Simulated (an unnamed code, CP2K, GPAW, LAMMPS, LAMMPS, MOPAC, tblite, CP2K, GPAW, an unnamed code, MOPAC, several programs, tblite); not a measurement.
**What cheap methods get right for KCl (Sylvite)**

Aim: run KCl (Sylvite) through methods of unlike cost and see what each gets.

Computed with LAMMPS, MOPAC, tblite, CP2K, GPAW, the unnamed code (versions at each run) (no spin polarisation, static lattice; gaps from single points on the cell relaxed beforehand with r²SCAN, unless a step's input says otherwise).

1 further run of the same task is left out (set aside as unsound or not needed).

**Measured values to compare with.**

From a printed reference work, monograph, for a bulk crystal of KCl: band gap 8.68 eV.

The runs below are set against these values where they give the same quantity.

**1. The structure to begin with**

Symmetry: Fm-3m, No. 225, cubic system. Conventional cell: a = 6.290 Å, b = 6.290 Å, c = 6.290 Å, α = 90.00°, β = 90.00°, γ = 90.00°. K (site symmetry m-3m) is surrounded by 6 Cl at 3.14 Å. Around Cl (site symmetry m-3m) lie 6 K at 3.14 Å.

Structure file:

```cif
data_structure
_symmetry_space_group_name_H-M 'P 1'
_symmetry_Int_Tables_number 1
_cell_length_a 4.4475
_cell_length_b 4.4475
_cell_length_c 4.4475
_cell_angle_alpha 60.000
_cell_angle_beta 60.000
_cell_angle_gamma 60.000
_cell_volume 62.21
loop_
_atom_site_label
_atom_site_type_symbol
_atom_site_fract_x
_atom_site_fract_y
_atom_site_fract_z
_atom_site_occupancy
K1 K 0.00000 0.00000 0.00000 1
Cl1 Cl 0.50000 0.50000 0.50000 1
```

**2. GFN1-xTB (tight binding, tblite 0.8.0)**

File run.py:

```python
import json
from ase import Atoms
from ase.build import make_supercell
from ase.units import Bohr, GPa, Hartree
from tblite.interface import Calculator

atoms = Atoms(['K', 'Cl'],
              cell=[[-0.0, 3.144847, 3.144847], [3.144847, 0.0, 3.144847], [3.144847, 3.144847, 0.0]],
              scaled_positions=[[0.0, -0.0, -0.0], [0.5, 0.5, 0.5]],
              pbc=True)
cluster = make_supercell(atoms, [[-2, 2, 2], [2, -2, 2], [2, 2, -2]])
calc = Calculator('GFN1-xTB', cluster.numbers, cluster.positions / Bohr, lattice=cluster.cell[:] / Bohr, periodic=cluster.pbc)
calc.set('temperature', 0.02 / Hartree)
calc.set('max-iter', 150)
res = calc.singlepoint()
levels = res.get('orbital-energies') * Hartree
nv = round(res.get('orbital-occupations').sum() / 2)
cells = len(cluster) // len(atoms)
out = {'energy_per_cell': res.get('energy') * Hartree / cells, 'homo': levels[nv - 1], 'lumo': levels[nv],
       'stress': (-res.get('virial') * Hartree / cluster.get_volume() / GPa).tolist(), 'charges': res.get('charges')[:len(atoms)].tolist(), 'electrons': 2 * nv / cells}
json.dump(out, open('results.json', 'w'))
for key, value in out.items():
    print(key, value)
```

Launch:

```bash
$ python run.py
```

Standard output:

```text
------------------------------------------------------------
  cycle        total energy    energy error   density error
------------------------------------------------------------
      1     -151.1654565875  -1.5089950E+02   5.7209470E-01
      2     -148.7244642904   2.4409923E+00   3.6410966E-01
      3      313.6176505406   4.6234211E+02   1.3166639E+00
      4     -150.0908587979  -4.6370851E+02   8.7624231E-02
      5     -150.9197459238  -8.2888713E-01   6.2974988E-02
      6     -150.5811213688   3.3862455E-01   7.4966328E-02
      7     -151.6374661315  -1.0563448E+00   2.1732845E-02
      8     -151.7292997451  -9.1833614E-02   1.7601362E-03
      9     -151.7295967824  -2.9703730E-04   1.3186155E-04
     10     -151.7295940625   2.7199779E-06   2.0132332E-04
     11     -151.7296021705  -8.1080304E-06   9.6936112E-06
     12     -151.7296021743  -3.7794905E-09   4.3613402E-06
------------------------------------------------------------

energy_per_cell -129.02414925275178
homo 1.8839612976486715
lumo 4.951999682197595
stress [[-1.9706770893768053, -2.1215244338256953e-14, -4.589186750395849e-14], [-2.121034692113565e-14, -1.970677089376808, 4.0856821721815655e-14], [-4.5887263429684364e-14, 4.085568022385286e-14, -1.9706770893767502]]
charges [0.6628504183183068, -0.6632181614767689]
electrons 8.0
```

Hardware: 1 thread of Intel Xeon 6975P-C (Granite Rapids), shared host.

Gap 3.07 eV; pressure -2.0 GPa. The 64 atoms of the cluster fold only a few k-points onto the zone centre, so gap and energy may not be converged in the cluster's size.

Further single points at scaled volumes (the reference cell, shape and fractional coordinates held; logs not shown):

```
volume (Å³/atom)  energy (meV/atom, from the lowest)
           27.37                                 0.0
           29.24                                15.5
           31.10                                36.3
           32.97                                61.1
           34.84                                89.0
```

The lowest point lies at the end of the range, so no fit is made.

**3. GFN2-xTB (tight binding, tblite 0.8.0)**

File run.py:

```python
import json
from ase import Atoms
from ase.build import make_supercell
from ase.units import Bohr, GPa, Hartree
from tblite.interface import Calculator

atoms = Atoms(['K', 'Cl'],
              cell=[[-0.0, 3.144847, 3.144847], [3.144847, 0.0, 3.144847], [3.144847, 3.144847, 0.0]],
              scaled_positions=[[0.0, -0.0, -0.0], [0.5, 0.5, 0.5]],
              pbc=True)
cluster = make_supercell(atoms, [[-2, 2, 2], [2, -2, 2], [2, 2, -2]])
calc = Calculator('GFN2-xTB', cluster.numbers, cluster.positions / Bohr, lattice=cluster.cell[:] / Bohr, periodic=cluster.pbc)
calc.set('temperature', 0.02 / Hartree)
calc.set('max-iter', 150)
res = calc.singlepoint()
levels = res.get('orbital-energies') * Hartree
nv = round(res.get('orbital-occupations').sum() / 2)
cells = len(cluster) // len(atoms)
out = {'energy_per_cell': res.get('energy') * Hartree / cells, 'homo': levels[nv - 1], 'lumo': levels[nv],
       'stress': (-res.get('virial') * Hartree / cluster.get_volume() / GPa).tolist(), 'charges': res.get('charges')[:len(atoms)].tolist(), 'electrons': 2 * nv / cells}
json.dump(out, open('results.json', 'w'))
for key, value in out.items():
    print(key, value)
```

Launch:

```bash
$ python run.py
```

Standard output:

```text
------------------------------------------------------------
  cycle        total energy    energy error   density error
------------------------------------------------------------
      1     -154.0554933390  -1.5411552E+02   3.2327496E-01
      2     -155.0547762964  -9.9928296E-01   1.7022598E-01
      3     -152.4495192708   2.6052570E+00   2.4169107E-01
      4     -151.2299027895   1.2196165E+00   2.7921980E-01
      5     -150.8665181215   3.6338467E-01   2.9124276E-01
      6     -149.7980680727   1.0684500E+00   3.2716702E-01
      7     -149.8263445347  -2.8276462E-02   3.2620938E-01
      8     -149.9420607593  -1.1571622E-01   3.2215896E-01
      9     -150.0235373137  -8.1476554E-02   3.1945493E-01
     10     -151.5981332760  -1.5745960E+00   2.6808426E-01
     11     -154.3801194131  -2.7819861E+00   1.6036963E-01
     12     -156.1444460035  -1.7643266E+00   1.8901131E-02
     13     -156.1219129436   2.2533060E-02   2.5536634E-02
     14     -156.1300529856  -8.1400420E-03   2.2810172E-02
     15     -156.1186962247   1.1356761E-02   2.6457497E-02
     16     -156.1176476977   1.0485270E-03   2.6776124E-02
     17     -156.1176113746   3.6323067E-05   2.6749162E-02
     18     -156.1296386133  -1.2027239E-02   2.2804949E-02
     19     -156.1390688090  -9.4301957E-03   1.9292353E-02
     20     -156.1392295938  -1.6078479E-04   1.9231015E-02
     21     -156.1591748939  -1.9945300E-02   7.6770460E-03
     22     -156.1628723108  -3.6974169E-03   1.8953174E-03
     23     -156.1631113423  -2.3903142E-04   2.1422245E-04
     24     -156.1631127911  -1.4488003E-06   1.4945851E-04
     25     -156.1631127161   7.4979397E-08   1.5133617E-04
     26     -156.1631126023   1.1372728E-07   1.5703403E-04
     27     -156.1631119445   6.5783763E-07   1.7923399E-04
     28     -156.1631140528  -2.1083288E-06   1.6771896E-05
     29     -156.1631140570  -4.1922590E-09   1.3477696E-05
------------------------------------------------------------

energy_per_cell -132.79421185541244
homo -12.867572297052163
lumo -9.955015948512065
stress [[0.9657723149336886, 5.6930637739994185e-09, -1.0725068057764023e-09], [5.693063777699823e-09, 0.9657723149665596, -5.115349866985437e-10], [-1.0725068108977866e-09, -5.115349832145523e-10, 0.9657723148808252]]
charges [0.6645104753991058, -0.6645050748395697]
electrons 8.0
```

Gap 2.91 eV; pressure 1.0 GPa. The 64 atoms of the cluster fold only a few k-points onto the zone centre, so gap and energy may not be converged in the cluster's size.

Further single points at scaled volumes (the reference cell, shape and fractional coordinates held; logs not shown):

```
volume (Å³/atom)  energy (meV/atom, from the lowest)
           27.37                                53.2
           29.24                                23.6
           31.10                                 6.7
           32.97                                 0.0
           34.84                                 1.1
```

A third-order Birch-Murnaghan fit gives V₀ = 33.58 Å³ an atom and B₀ = 11 GPa, with shape and fractional coordinates held.

**4. PBE/SZV (small basis, CP2K 2026.2)**

A small atomic basis brings errors of its own in gap and pressure, and the grid adds noise to the pressure.

File run.inp:

```
&GLOBAL
 PROJECT run
 RUN_TYPE ENERGY_FORCE
 PRINT_LEVEL LOW
&END GLOBAL
&FORCE_EVAL
 METHOD QS
 STRESS_TENSOR ANALYTICAL
 &DFT
  BASIS_SET_FILE_NAME BASIS_MOLOPT
  POTENTIAL_FILE_NAME GTH_POTENTIALS
  &QS
   EXTRAPOLATION USE_GUESS
  &END QS
  &MGRID
   CUTOFF 500
   REL_CUTOFF 50
  &END MGRID
  &XC
   &XC_FUNCTIONAL PBE
   &END XC_FUNCTIONAL
  &END XC
  &KPOINTS
   SCHEME MONKHORST-PACK 5 5 5
   SYMMETRY F
   FULL_GRID F
  &END KPOINTS
  &SCF
   ADDED_MOS 8
   EPS_SCF 1e-6
   MAX_SCF 80
   &DIAGONALIZATION
   &END DIAGONALIZATION
   &MIXING
    METHOD BROYDEN_MIXING
    ALPHA 0.3
   &END MIXING
   &SMEAR
    METHOD FERMI_DIRAC
    ELECTRONIC_TEMPERATURE [K] 232
   &END SMEAR
   &PRINT
    &ITERATION_INFO
    &END ITERATION_INFO
   &END PRINT
  &END SCF
  &PRINT
   &BAND_STRUCTURE
    FILE_NAME bands.bs
    ADDED_MOS 6
    &KPOINT_SET
     UNITS B_VECTOR
     SPECIAL_POINT 0.00000000 0.00000000 0.00000000
     NPOINTS 0
    &END KPOINT_SET
    &KPOINT_SET
     UNITS B_VECTOR
     SPECIAL_POINT 0.50000000 0.00000000 0.50000000
     NPOINTS 0
    &END KPOINT_SET
    &KPOINT_SET
     UNITS B_VECTOR
     SPECIAL_POINT 0.62500000 0.25000000 0.62500000
     NPOINTS 0
    &END KPOINT_SET
    &KPOINT_SET
     UNITS B_VECTOR
     SPECIAL_POINT 0.37500000 0.37500000 0.75000000
     NPOINTS 0
    &END KPOINT_SET
    &KPOINT_SET
     UNITS B_VECTOR
     SPECIAL_POINT 0.50000000 0.50000000 0.50000000
     NPOINTS 0
    &END KPOINT_SET
    &KPOINT_SET
     UNITS B_VECTOR
     SPECIAL_POINT 0.50000000 0.25000000 0.75000000
     NPOINTS 0
    &END KPOINT_SET
    &KPOINT_SET
     UNITS B_VECTOR
     SPECIAL_POINT 0.25000000 0.00000000 0.00000000
     NPOINTS 0
    &END KPOINT_SET
    &KPOINT_SET
     UNITS B_VECTOR
     SPECIAL_POINT 0.00000000 0.25000000 0.00000000
     NPOINTS 0
    &END KPOINT_SET
    &KPOINT_SET
     UNITS B_VECTOR
     SPECIAL_POINT 0.00000000 0.00000000 0.25000000
     NPOINTS 0
    &END KPOINT_SET
    &KPOINT_SET
     UNITS B_VECTOR
     SPECIAL_POINT 0.25000000 0.25000000 0.00000000
     NPOINTS 0
    &END KPOINT_SET
    &KPOINT_SET
     UNITS B_VECTOR
     SPECIAL_POINT 0.25000000 0.00000000 0.25000000
     NPOINTS 0
    &END KPOINT_SET
    &KPOINT_SET
     UNITS B_VECTOR
     SPECIAL_POINT 0.00000000 0.25000000 0.25000000
     NPOINTS 0
    &END KPOINT_SET
    &KPOINT_SET
     UNITS B_VECTOR
     SPECIAL_POINT 0.25000000 0.25000000 0.25000000
     NPOINTS 0
    &END KPOINT_SET
   &END BAND_STRUCTURE
  &END PRINT
 &END DFT
 &SUBSYS
  &CELL
   A 4.44748543 0.00000000 0.00000000
   B 2.22374272 3.85163537 0.00000000
   C 2.22374272 1.28387846 3.63135665
  &END CELL
  &COORD
   SCALED
   K 0.00000000 -0.00000000 -0.00000000
   Cl 0.50000000 0.50000000 0.50000000
  &END COORD
  &KIND K
   BASIS_SET SZV-MOLOPT-SR-GTH
   POTENTIAL GTH-PBE
  &END KIND
  &KIND Cl
   BASIS_SET SZV-MOLOPT-SR-GTH
   POTENTIAL GTH-PBE
  &END KIND
 &END SUBSYS
 &PRINT
  &STRESS_TENSOR
  &END STRESS_TENSOR
  &FORCES
  &END FORCES
 &END PRINT
&END FORCE_EVAL
```

Launch:

```bash
$ cp2k.psmp -i run.inp
```

Standard output, cut to the lines that bear on the results:

```text
CP2K| version string:                                       CP2K version 2026.2
[...]
                             - Atoms:                                          2
[...]
                             - Spherical basis functions:                      9
[...]
 Number of electrons:                                                         16
[...]
     1 NoMix/Diag. 0.30E+00     0.88677267       -43.3370363324 -4.33E+01
[...]
    10 Broy./Diag. 0.30E+00     0.00000024       -43.3169010392 -5.91E-06
  *** SCF run converged in    10 steps ***
[...]
  Overlap energy of the core charge distribution:               0.00000000000000
  Self energy of the core charge distribution:                -90.83796313157626
  Core Hamiltonian energy:                                     21.98176291558621
  Hartree energy:                                              32.98963430225334
  Exchange-correlation energy:                                 -7.45033512543072
  Electronic entropic energy:                                  -0.00000000000000
  Fermi energy:                                                 0.12955089982339
  Total energy:                                               -43.31690103916743
  Total energy (extrapolated to T->0):                        -43.31690103916743
[...]
 ENERGY| Total FORCE_EVAL ( QS ) energy [hartree]            -43.316901424376034
 FORCES| Atomic forces [hartree/bohr]
 FORCES|   Atom     x               y               z               |f|
 FORCES|      1 -3.75180961E-15 -6.15835343E-15  1.86874326E-14   2.00305150E-14
 FORCES|      2  9.61939048E-16  3.19289844E-15 -1.70967736E-15   3.74738894E-15
 FORCES| Sum    -2.78987056E-15 -2.96545499E-15  1.69777553E-14
 FORCES| Total atomic force                                       1.74591373E-14
 STRESS| Analytical stress tensor [bar]
 STRESS|                        x                   y                   z
 STRESS|      x        1.48814875203E+04   3.03880338357E-02   2.14875644435E-02
 STRESS|      y        3.03880338357E-02   1.48814517603E+04   1.21182990685E-02
 STRESS|      z        2.14875644435E-02   1.21182990685E-02   1.48814432145E+04
 STRESS| 1/3 Trace                                             1.48814608317E+04
 STRESS| Determinant                                           3.29561671477E+12
[...]
```

Hardware: 2 threads of Intel Xeon 6975P-C (Granite Rapids), shared host.

Gap 4.00 eV; pressure 1.5 GPa.

Further single points at scaled volumes (the reference cell, shape and fractional coordinates held; logs not shown):

```
volume (Å³/atom)  energy (meV/atom, from the lowest)
           27.37                                92.1
           29.24                                36.9
           31.10                                 8.7
           32.97                                 0.0
           34.84                                 5.2
```

A third-order Birch-Murnaghan fit gives V₀ = 33.11 Å³ an atom and B₀ = 20 GPa, with shape and fractional coordinates held.

**5. coarse PBE (low cutoff and mesh, the unnamed code)**

File input.yaml:

```yaml
crystal:
  lattice:
    - [0.0, 3.1448471098, 3.1448471098]
    - [3.1448471098, 0.0, 3.1448471098]
    - [3.1448471098, 3.1448471098, 0.0]
  atoms:
    - { symbol: K, position: [0.0, 0.0, 0.0] }
    - { symbol: Cl, position: [0.5, 0.5, 0.5] }
kpoints:
  mp_grid: { grid: [4, 4, 4] }
  band_path:
    path:
      - [0.0, 0.0, 0.0]
      - [0.5, 0.0, 0.5]
      - [0.625, 0.25, 0.625]
      - [0.375, 0.375, 0.75]
      - [0.5, 0.5, 0.5]
      - [0.5, 0.25, 0.75]
    npoints: 1
hamiltonian:
  xc: pbe
scf:
  occupations: { method: fermi_dirac, width: 0.02 }
  n_extra_bands: 4
output:
  forces: true
  stress: true
  eigenvalues: true
basis:
  ecutwfc: 260
```

Launch:

```bash
$ dft run input.yaml --threads 2 --pin off --max-ram 2764MiB --backend cpu --events-out ev --progress --plain --runs-dir out
```

Standard output, cut to the lines that bear on the results:

```text
Warning: basis.ecutwfc = 260 eV is below the records' recommended 420 eV, and the density's cutoff is lower with it unless basis.ecutrho_ratio is high enough to keep the records' density cutoff: compare with a run at a higher cutoff
Warning: RAYON_NUM_THREADS=2 ignored (pool sized by the plan → 2); use --threads N
scf.n_extra_bands = 4 over 8 filled bands (N_el = 16.0): the run solves 12 bands
[...]
Pseudopotentials: kind: paw
Pseudopotential: K, paw, valence charge 9, recommended cutoff 420 eV (normal), K.paw
Pseudopotential: Cl, paw, valence charge 7, recommended cutoff 420 eV (normal), Cl.paw
Functional definition: PBE
[...]
Crystal: 2 atoms, lattice volume = 62.205 Å³
Basis set: ecut = 260 eV, 609 PW (Γ), exchange–correlation on 48×48×48 points (8 copies of the dense FFT grid, shifted against one another)
Bands: 12, of which v1, the nominal top of the filled ones, is band 8 counted from 1 (7 counted from 0)
Symmetry: 48 space group operations
Space group: Fm-3m (ITA 225), of the structure as read, at distance tolerance 4.0e-5 Å
k-points: 8 of 64
[...]
SCF iter   1: F=—  HF=-2621.097721 eV  |F-HF|=—  |Δ(HF+E_count)|=         —  Δρ=3.97e-3  dr2=2.41e-3  ethr=1.77e-3  ⟨swp⟩=6.6  Hψ=604  notcnv=0
[...]
SCF iter   6: F=-2621.097981 eV  HF=-2621.097981 eV  |F-HF|=8.61e-10  |Δ(HF+E_count)|=   5.99e-8  Δρ=1.29e-6  dr2=1.34e-9  ethr=2.18e-10  ⟨swp⟩=1.8  Hψ=299  notcnv=0
[...]
NSCF: frozen V_eff on 6 k-points
SCF converged after 6 iterations
Free energy (F): -2621.097981 eV
[...]
E sigma→0 (E₀):  -2621.097981 eV
Fermi energy:    3.479570 eV
[...]
--- Forces (eV/Å), atoms counted from 1 ---
  atom   1  K     -0.00000000     0.00000000    -0.00000000
  atom   2  Cl     0.00000000    -0.00000000    -0.00000000
[...]
--- Stress (GPa, compression-positive) ---
        0.869062       0.000000      -0.000000
        0.000000       0.869062       0.000000
        0.000000       0.000000       0.869062
  P = ⅓ Tr σ = 0.8691 GPa (8.691 kbar)
--- Band table (eV; the first three rows and the last of 8) ---
  k-point 0: bands = ["-26.3617", "-11.2503", "-9.8033", "-9.8033", "-9.8033", "0.8694", "0.8694", "0.8694", "6.0676", "9.2566", "9.2566", "9.2566"]
[...]
```

It took 0.28 s on 2 threads of Intel Xeon 6975P-C (Granite Rapids), shared host; peak memory 0.29 GiB.

Gap 5.20 eV; pressure 0.9 GPa.

Further single points at scaled volumes (the reference cell, shape and fractional coordinates held; logs not shown):

```
volume (Å³/atom)  energy (meV/atom, from the lowest)
           28.61                                32.9
           29.86                                13.6
           31.10                                 1.7
           32.35                                 0.0
           33.59                                 1.6
           34.84                                 4.0
```

A third-order Birch-Murnaghan fit gives V₀ = 32.51 Å³ an atom and B₀ = 13 GPa, with shape and fractional coordinates held.

**6. GLLB-SC (model potential, GPAW 26.7.0)**

GLLB-SC adds a derivative discontinuity to the Kohn-Sham gap; it has no energy to relax with.

File run.py:

```python
import json
from ase import Atoms
from gpaw import GPAW, PW, FermiDirac

atoms = Atoms(['K', 'Cl'],
              cell=[[-0.0, 3.144847, 3.144847], [3.144847, 0.0, 3.144847], [3.144847, 3.144847, 0.0]],
              scaled_positions=[[0.0, -0.0, -0.0], [0.5, 0.5, 0.5]],
              pbc=True)
calc = GPAW(mode=PW(400), xc='GLLBSC', kpts={'size': (4, 4, 4), 'gamma': True},
            occupations=FermiDirac(0.02), maxiter=100, legacy_gpaw=True, txt='gpaw.txt')
atoms.calc = calc
res = {'energy': atoms.get_potential_energy(force_consistent=True)}
res['electrons'] = calc.get_number_of_electrons()
res['k'] = calc.get_ibz_k_points().tolist()
res['levels'] = [calc.get_eigenvalues(kpt=i).tolist() for i in range(len(res['k']))]
points = [[0.0, 0.0, 0.0], [0.5, 0.0, 0.5], [0.625, 0.25, 0.625], [0.375, 0.375, 0.75], [0.5, 0.5, 0.5], [0.5, 0.25, 0.75]]
bands = calc.fixed_density(kpts=points, symmetry='off', nbands=round(res['electrons']) // 2 + 6, convergence={'bands': -2}, txt='bands.txt')
res['points'] = [bands.get_eigenvalues(kpt=i).tolist() for i in range(len(points))]
homo, lumo = bands.get_homo_lumo()
potential = calc.hamiltonian.xc.response.calculate_discontinuity_potential(homo, lumo)
res['discontinuity'] = bands.hamiltonian.xc.response.calculate_discontinuity(potential)
json.dump(res, open('results.json', 'w'))
print('free energy (eV):', round(res['energy'], 5))
```

Launch:

```bash
$ python run.py
```

Standard output, cut to the lines that bear on the results:

```text
[...]
  mode: {ecut: 400.0,
[...]
    cutoffs:
[...]
  Cutoff energy: 400.000 eV
[...]
  Total Charge: 0.000000
[...]
Number of atoms: 2
[...]
Number of bands in calculation: 9
Number of valence electrons: 16
[...]
iter:   1    -8.991404
[...]
iter:  13    -7.168945c  -7.73c -4.55c
Converged after 13 iterations.
Dipole moment: (-0.000000, 0.000000, 0.000000) |e|*Ang
Energy contributions relative to reference atoms: (reference = -28895.472759)
Kinetic:         +7.911665
Potential:       -6.059910
External:        +0.000000
XC:              -8.265375
Entropy (-ST):   -0.000000
Local:           -0.755325
SIC:             +0.000000
--------------------------
Free energy:     -7.168945
Extrapolated:    -7.168945
GLLBSC response reference energy: -3.21302 eV (from HOMO)
[...]
 Kpt  Band  Eigenvalues  Occupancy
  0     6     -3.21299    2.00000
  0     7     -3.21299    2.00000
  0     8      3.51005    0.00000
  1     6     -3.31468    2.00000
  1     7     -3.31467    2.00000
  1     8      4.89809    0.00000
Fermi level: -1.10936
Gap: 6.723 eV
Transition (v -> c):
  (s=0, k=0, n=7, [0.00, 0.00, 0.00]) -> (s=0, k=0, n=8, [0.00, 0.00, 0.00])
No difference between direct/indirect transitions
free energy (eV): -7.16895
```

Kohn-Sham gap 6.72 eV; with the derivative discontinuity of 3.17 eV the gap is 9.89 eV.

[end of part 1 of 2]
